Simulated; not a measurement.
# Ge: the γ surface of a lattice plane, part 3 of 3

A grid of calculations on Ge (Fd-3m, No. 227; 6 atoms in the cell), to see where the energy is lowest and how it rises around there.

DFT PBEsol, scalar-relativistic, plane waves, PAW.

**16. The run at (1/6, 2/6) of the map's two axes**

input.yaml

```yaml
crystal:
  lattice:
    - [2.8378806839, -2.8378806839, 0.0]
    - [2.8378806839, 0.0, -2.8378806839]
    - [7.0947017098, 5.2027812538, 4.7298011398]
  atoms:
    - { symbol: Ge, position: [0.5763944444, 0.4861222222, 0.5416333333] }
    - { symbol: Ge, position: [0.9652833333, -0.0694333333, 0.2083] }
    - { symbol: Ge, position: [0.1875055556, 0.0416777778, 0.8749666667] }
    - { symbol: Ge, position: [0.5347277778, 0.4027888889, 0.7916333333] }
    - { symbol: Ge, position: [0.9236166667, 0.8472333333, 0.4583] }
    - { symbol: Ge, position: [0.3125055556, 0.2916777778, 0.1249666667] }
basis:
  ecutwfc: 420
kpoints:
  mp_grid: { grid: [13, 13, 5] }
hamiltonian:
  xc: pbesol
  pseudopotentials: { kind: paw }
scf:
  occupations: { method: gaussian, width: 0.15 }
output:
  forces: true
  stress: true
  eigenvalues: true
```

Run with:

```
$ dft run input.yaml --threads 2 --pin off --max-ram 4096MiB --backend cpu --events-out ev --progress --plain --runs-dir out
```

What it wrote, cut to the lines that bear on the results:

```text
[...]
SCF converged after 7 iterations
Free energy (F): -25519.881341 eV
[...]
E sigma→0 (E₀):  -25519.871373 eV
Entropy (-TS):   -0.019936 eV (-3.323 meV/atom)
Fermi energy:    8.069214 eV
[...]
--- Forces (eV/Å), atoms counted from 1 ---
  atom   1  Ge    -0.00010965    -0.22809871    -0.16622568
  atom   2  Ge     0.02972845     0.00208487    -0.05100962
  atom   3  Ge     0.72490015     0.08224117     0.03146602
  atom   4  Ge    -0.02972845    -0.00208487     0.05100962
  atom   5  Ge     0.00010965     0.22809871     0.16622568
  atom   6  Ge    -0.72490015    -0.08224117    -0.03146602
[...]
--- Stress (GPa, compression-positive) ---
       -3.184875       0.190991       0.219559
        0.190991       2.608908       1.773977
        0.219559       1.773977       1.196743
  P = ⅓ Tr σ = 0.2069 GPa (2.069 kbar)
--- Band table (eV; the first three rows and the last of 423) ---
[...]
```

It took 2.6 min on 2 threads of Arm Neoverse N1, shared host; peak memory 1.8 GiB.

That is 1265 mJ/m² from the zero.

**17. Changing settings: mp_grid.shift [0.5, 0.5, 0.5], ecutwfc left out**

input.yaml, as its differences from that of step 16:

```diff
@@ -12,6 +12,4 @@
     - { symbol: Ge, position: [0.3125055556, 0.2916777778, 0.1249666667] }
-basis:
-  ecutwfc: 420
 kpoints:
-  mp_grid: { grid: [13, 13, 5] }
+  mp_grid: { grid: [13, 13, 5], shift: [0.5, 0.5, 0.5] }
 hamiltonian:
@@ -23,3 +21,3 @@
   forces: true
+  eigenvalues: true
   stress: true
-  eigenvalues: true
```

Run with:

```
$ dft run input.yaml --threads 2 --pin off --max-ram 4096MiB --backend cpu --events-out ev --progress --plain --runs-dir out
```

What it wrote, cut to the lines that bear on the results:

```text
Warning: RAYON_NUM_THREADS=2 ignored (pool sized by the plan → 2); use --threads N
[...]
[... 3 set-up lines as earlier in the session ...]
[...]
Crystal: 6 atoms, lattice volume = 137.130 Å³
Basis set: ecut = 420 eV, 2697 PW (Γ), exchange–correlation on 54×54×144 points (8 copies of the dense FFT grid, shifted against one another)
[...]
  atom   3  Ge     0.72866107     0.07544850     0.02645136
  atom   4  Ge    -0.03334894     0.00569725     0.05436657
  atom   5  Ge    -0.00559478     0.23302310     0.16992580
  atom   6  Ge    -0.72866107    -0.07544850    -0.02645136
[...]
--- Stress (GPa, compression-positive) ---
       -3.147190       0.168973       0.172087
        0.168973       2.589930       1.734540
        0.172087       1.734540       1.218769
  P = ⅓ Tr σ = 0.2205 GPa (2.205 kbar)
--- Band table (eV; the first three rows and the last of 423) ---
[...]
```

Wall time 2.6 min (2 threads of Arm Neoverse N1, shared host); peak memory 1.8 GiB.

```csv
run,ending,energy change,pressure (GPa),gap (eV),force (eV/Å),cycles,time
step 16,converged,0,0.2,0.00,0.73,7,2.6 min
variant,converged,+0.4 meV/atom,0.2,0.00,0.73,7,2.6 min
```

Changing the k-point mesh leaves the energy as it was (+0.4 meV/atom).

**18. Point (0/6, 1/6) of the map's two axes**

input.yaml

```yaml
crystal:
  lattice:
    - [2.8378806839, -2.8378806839, 0.0]
    - [2.8378806839, 0.0, -2.8378806839]
    - [6.1487414818, 5.6757613678, 5.2027812538]
  atoms:
    - { symbol: Ge, position: [0.6666666667, 0.5763944444, 0.5416333333] }
    - { symbol: Ge, position: [1.0, -0.0347166667, 0.2083] }
    - { symbol: Ge, position: [0.3333333333, 0.1875055556, 0.8749666667] }
    - { symbol: Ge, position: [0.6666666667, 0.5347277778, 0.7916333333] }
    - { symbol: Ge, position: [1.0, 0.9236166667, 0.4583] }
    - { symbol: Ge, position: [0.3333333333, 0.3125055556, 0.1249666667] }
basis:
  ecutwfc: 420
kpoints:
  mp_grid: { grid: [13, 13, 5] }
hamiltonian:
  xc: pbesol
  pseudopotentials: { kind: paw }
scf:
  occupations: { method: gaussian, width: 0.15 }
output:
  forces: true
  stress: true
  eigenvalues: true
  write_density: true
  write_potential: true
  elf: true
  volumetric_format: npy
```

Run with:

```
$ dft run input.yaml --threads 2 --pin off --max-ram 4096MiB --backend cpu --events-out ev --progress --plain --runs-dir out
```

What it wrote:

```text
[... 31 lines left out ...]
SCF 1 converged in 10 iterations: F = -25520.797605 eV  dr2 = 1.41e-8
SCF converged after 10 iterations
Free energy (F): -25520.797605 eV
Harris-Foulkes:  -25520.797605 eV  (|F-HF|=1.09e-8)
Internal energy: -25520.794475 eV  (E = F + TS)
E sigma→0 (E₀):  -25520.796040 eV
Entropy (-TS):   -0.003129 eV (-0.522 meV/atom)
Fermi energy:    8.345143 eV
--- Per-component energies (eV) ---
  E_band       = -916.314442
  E_kinetic    = 668.489479
  E_local      = -14845.018404  (includes V_loc(G=0)·N_el)
  E_nonlocal   = 2519.930638
  E_hartree    = 6503.168968
  E_xc         = -449.498908
  E_vxc        = -387.950477  (∫ρ·V_xc dr)
  E_paw        = -11873.776989  (= ΣΔE_a)
  E_vpaw       = -1878.100831  (= ΣTr[D̂ρ^β])
  E_aug_tail   = 0.001968  (compensation charges beyond the density's cutoff)
  E_ewald      = -8049.598845
  E_core_change = 5.507617  (= ΣΔE_core)
  E_smearing   = -0.003129  (= −TS)
  E_closure    = 0.000000  (closes the sum)
  Σ components = -25520.797605   (vs F -25520.797605, Δ=0.00e0)
--- Forces (eV/Å), atoms counted from 1 ---
  atom   1  Ge     0.07936264    -0.02784027    -0.11654296
  atom   2  Ge     0.09025071     0.04691754    -0.09967600
  atom   3  Ge     0.58698464     0.23497631    -0.19882339
  atom   4  Ge    -0.09025071    -0.04691754     0.09967600
  atom   5  Ge    -0.07936264     0.02784027     0.11654296
  atom   6  Ge    -0.58698464    -0.23497631     0.19882339
  max |Σ_I F_I| component: 1.11e-16 eV/Å
--- Stress (GPa, compression-positive) ---
       -2.331037      -1.209342      -0.004421
       -1.209342       0.292962       0.931584
       -0.004421       0.931584       1.593144
  P = ⅓ Tr σ = -0.1483 GPa (-1.483 kbar)
--- Band table (eV; the first three rows and the last of 423) ---
  k-point 0: bands = ["-16.5202", "-16.5164", "-16.5084", "-16.5081", "-16.4836", "-16.4803", "-16.4760", "-16.4725", "-16.4537", "-16.4520", "-16.4489", "-16.4289", "-16.4084", "-16.3999", "-16.3993", "-16.3223", "-16.2806", "-16.2782", "-16.2661", "-16.2658", "-16.2547", "-16.2475", "-16.2439", "-16.2430", "-16.2365", "-16.2323", "-16.2125", "-16.2114", "-16.1958", "-16.1912", "-4.3886", "-3.1678", "-3.1121", "2.2150", "2.3704", "7.0828", "7.1109", "7.1782", "7.3157", "8.0007", "8.1282", "8.2642", "8.5034", "8.6299", "8.8019", "10.7375", "10.8675", "11.0552", "11.7129", "11.9813", "12.1150"]
  k-point 1: bands = ["-16.5201", "-16.5165", "-16.5084", "-16.5079", "-16.4837", "-16.4796", "-16.4778", "-16.4725", "-16.4581", "-16.4499", "-16.4430", "-16.4304", "-16.4112", "-16.3998", "-16.3980", "-16.3222", "-16.2808", "-16.2771", "-16.2678", "-16.2640", "-16.2554", "-16.2491", "-16.2455", "-16.2415", "-16.2344", "-16.2321", "-16.2134", "-16.2112", "-16.1956", "-16.1912", "-4.3350", "-3.5613", "-2.7061", "1.4242", "3.3531", "6.8552", "7.0358", "7.1966", "7.3807", "7.4152", "8.0914", "8.2119", "8.5202", "8.8279", "9.0795", "10.8179", "11.0303", "11.2723", "11.7105", "11.8782", "12.0756"]
  k-point 2: bands = ["-16.5201", "-16.5165", "-16.5082", "-16.5075", "-16.4841", "-16.4807", "-16.4769", "-16.4733", "-16.4627", "-16.4427", "-16.4379", "-16.4347", "-16.4150", "-16.4004", "-16.3963", "-16.3221", "-16.2810", "-16.2746", "-16.2707", "-16.2605", "-16.2569", "-16.2539", "-16.2440", "-16.2400", "-16.2362", "-16.2284", "-16.2154", "-16.2108", "-16.1954", "-16.1913", "-4.1757", "-3.9130", "-2.3926", "0.8933", "4.5235", "5.7750", "6.9341", "7.0349", "7.5515", "7.6698", "7.9428", "7.9694", "8.4375", "9.0448", "9.2199", "11.0739", "11.2411", "11.5642", "11.7422", "11.8808", "11.9998"]
  k-point 422: bands = ["-16.5347", "-16.5325", "-16.5236", "-16.5188", "-16.5051", "-16.4950", "-16.4615", "-16.4404", "-16.4357", "-16.4245", "-16.4017", "-16.3954", "-16.3876", "-16.3690", "-16.3527", "-16.3371", "-16.3280", "-16.3094", "-16.2967", "-16.2948", "-16.2832", "-16.2791", "-16.2739", "-16.2574", "-16.2281", "-16.2035", "-16.2003", "-16.1858", "-16.1785", "-16.1703", "-2.1936", "-1.9246", "-0.9335", "-0.0426", "0.7991", "0.9224", "4.5663", "5.0873", "5.1601", "5.8178", "6.0168", "6.4373", "9.1641", "9.3467", "9.6719", "10.2281", "11.5623", "12.5105", "13.0645", "13.5586", "14.2386"]
```

Wall time 4 min (2 threads of Arm Neoverse N1, shared host); peak memory 1.8 GiB.

Density in a lattice plane of the grid's cell (edges 4.01 and 9.85 Å, at 0.333 of the third edge), which holds Ge.

Values in e/Å³, 12 rows by 6 columns:
```
 0.62  9.41  1.00  0.18  0.08  0.14
 0.60  9.28  1.29  0.30  0.21  0.24
 0.14  0.17  0.16  0.15  0.17  0.15
 0.04  0.03  0.03  0.06  0.10  0.09
 0.08  0.03  0.03  0.09  0.23  0.21
 0.14  0.05  0.05  0.14  0.42  0.42
 0.09  0.03  0.03  0.08  0.21  0.23
 0.06  0.03  0.03  0.04  0.09  0.10
 0.15  0.16  0.17  0.14  0.15  0.17
 0.30  1.45  9.87  0.64  0.24  0.21
 0.18  1.12 10.25  0.68  0.13  0.08
 0.15  0.39  0.39  0.16  0.05  0.05
```
Columns run along the first of these edges and rows up along the second, over one cell in 6 and 12 even steps from the bottom left corner. Atoms in the plane (fractional): Ge at (0.19, 0.87), Ge at (0.31, 0.12).

ELF in the same plane.

Ten even steps from '0' (0.01) to '9' (0.76):
```
5445641125
4001453356
5101576578
6444686568
4445565555
1111123432
0000012432
1000025664
4100147887
5100158999
4100147887
2000014665
1000002342
2111112343
6554445555
8644467656
8510158756
5410046533
4654455211
6899862002
```
Columns run along the first of these edges and rows up along the second, over one cell in 10 and 20 even steps from the bottom left corner. Atoms in the plane (fractional): Ge at (0.19, 0.87), Ge at (0.31, 0.12).

Both are smooth fields of the valence electrons: close to the nuclei they are not physical.

Outside the cores ELF peaks at 0.77 on the Ge–Ge line, 1.3 Å from Ge; 0.74 between the atoms, 1.3 Å from Ge.

That is 212 mJ/m² from the zero.

**19. Changed: n_extra_bands 4, ecutwfc left out**

input.yaml, as its differences from that of step 18:

```diff
@@ -12,4 +12,2 @@
     - { symbol: Ge, position: [0.3333333333, 0.3125055556, 0.1249666667] }
-basis:
-  ecutwfc: 420
 kpoints:
@@ -21,9 +19,6 @@
   occupations: { method: gaussian, width: 0.15 }
+  n_extra_bands: 4
 output:
   forces: true
+  eigenvalues: true
   stress: true
-  eigenvalues: true
-  write_density: true
-  write_potential: true
-  elf: true
-  volumetric_format: npy
```

Run with:

```
$ dft run input.yaml --threads 2 --pin off --max-ram 4096MiB --backend cpu --events-out ev --progress --plain --runs-dir out
```

What it wrote, cut to the lines that bear on the results:

```text
Warning: RAYON_NUM_THREADS=2 ignored (pool sized by the plan → 2); use --threads N
scf.n_extra_bands = 4 over 42 filled bands (N_el = 84.0): the run solves 46 bands
[...]
[... 3 set-up lines as earlier in the session ...]
[...]
Crystal: 6 atoms, lattice volume = 137.130 Å³
[...]
  atom   3  Ge     0.58699360     0.23498373    -0.19881709
  atom   4  Ge    -0.09025556    -0.04692233     0.09967068
  atom   5  Ge    -0.07935223     0.02785194     0.11655667
  atom   6  Ge    -0.58699360    -0.23498373     0.19881709
[...]
--- Stress (GPa, compression-positive) ---
       -2.331023      -1.209344      -0.004423
       -1.209344       0.292975       0.931583
       -0.004423       0.931583       1.593155
  P = ⅓ Tr σ = -0.1483 GPa (-1.483 kbar)
--- Band table (eV; the first three rows and the last of 423) ---
[...]
```

It took 2.8 min on 2 threads of Arm Neoverse N1, shared host; peak memory 1.7 GiB.

```csv
run,ending,energy change,pressure (GPa),gap (eV),force (eV/Å),cycles,time
step 18,converged,0,-0.1,0.00,0.66,10,4 min
variant,converged,0.0 meV/atom,-0.1,0.00,0.66,10,2.8 min
```

Energy and cycle count are those of the reference, so the change (band count) left the result and the number of cycles as they were.

**20. The map**

10 points were computed, 26 more follow by symmetry. Energies in mJ/m², from the perfect crystal:

```
slide along a2 ↓, slide along a1 →   0/6   1/6   2/6   3/6   4/6   5/6
                               5/6   212   212   596  1092  1092   596
                               4/6   799   665   799  1092  1240  1092
                               3/6  1192  1265  1265  1192  1092  1092
                               2/6   799  1265  1532  1265   799   596
                               1/6   212   665  1265  1265   665   212
                               0/6     0   212   799  1192   799   212
```

The largest force on an atom (eV/Å) at each point:

```tsv
slide along a2 ↓, slide along a1 →	0/6	1/6	2/6	3/6	4/6	5/6
5/6	0.66	0.66	1.08	0.81	0.81	1.08
4/6	1.03	1.02	1.03	0.81	0.49	0.81
3/6	0.55	0.73	0.73	0.55	0.81	0.81
2/6	1.03	0.73	0.34	0.73	1.03	1.08
1/6	0.66	1.02	0.73	0.73	1.02	0.66
0/6	0.00	0.66	1.03	0.55	1.03	0.66
```

Energy (mJ/m²) at eleven even steps along the easiest path on the interpolated surface, from (0/6, 0/6) of the map's two axes: 0, 55, 213, 478, 816, 1120, 1091, 691, 334, 92, 0.

**21. Results**

The summary covers parts 1 to 3. Changes of volume or cell count from the first structure of part 1.

| quantity | value |
| --- | --- |
| relaxed cell (conventional) | a = 5.676 Å, b = 5.676 Å, c = 5.676 Å, α = 90.00°, β = 90.00°, γ = 90.00° |
| space group (0.01 Å) | Fd-3m (No. 227) |
| volume | 22.86 Å³/atom |
| lowest point | (0/6, 0/6) of the map's two axes, 0 mJ/m² |
| highest computed point | (2/6, 2/6) of the map's two axes, 1532 mJ/m² above the lowest |
| largest force on an atom (eV/Å) | 0.00 at (0/6, 0/6) of the map's two axes to 1.08 at (2/6, 5/6) of the map's two axes; 0.00 at the lowest point |
| time for all points | 22 min on 2 threads, shared host |
| step 9, run with xc pbe, ecutwfc left out (against step 8) | converged; the pressure goes from -0.3 to 2.6 GPa; the largest force goes from 1.03 to 1.07 eV/Å |
| step 12, run with xc rpbe (against step 11) | converged; the pressure goes from -0.3 to 4.4 GPa; the largest force goes from 0.55 to 0.66 eV/Å |
| step 14, run with mixing_beta 400 (against step 13) | refused |
| step 17, run with mp_grid.shift [0.5, 0.5, 0.5], ecutwfc left out (against step 16) | +0.4 meV/atom |

In words: Relaxation raised the volume by 1.0 %. Measured lattice constant a of Ge: 5.6578 Å (quoted in “Tuning superconductivity in nanosecond laser annealed boron doped Si1-xGex epilayers”, 2024, arxiv:2404.02748). This calculation gives 5.676 Å (+0.3 %). 2 values of this kind are on record in papers (5.6578 to 5.658 Å); this one was drawn at random among those near their median. That is the cell relaxed with PBEsol, without thermal expansion or zero-point motion. The lowest computed point is at (0/6, 0/6) of the map's two axes, which is the perfect crystal itself. No other kind of well shows on this grid. The highest computed point, (2/6, 2/6) of the map's two axes, lies 1532 mJ/m² above the lowest. On the interpolated surface the easiest way out of the lowest well to its copy in the next cell or period passes a barrier of about 1200 mJ/m². A rigid map gives upper bounds: relaxing the other coordinates can only lower a point. Ge is measured to have a gap, so the metal found with PBEsol is a failure of that level.
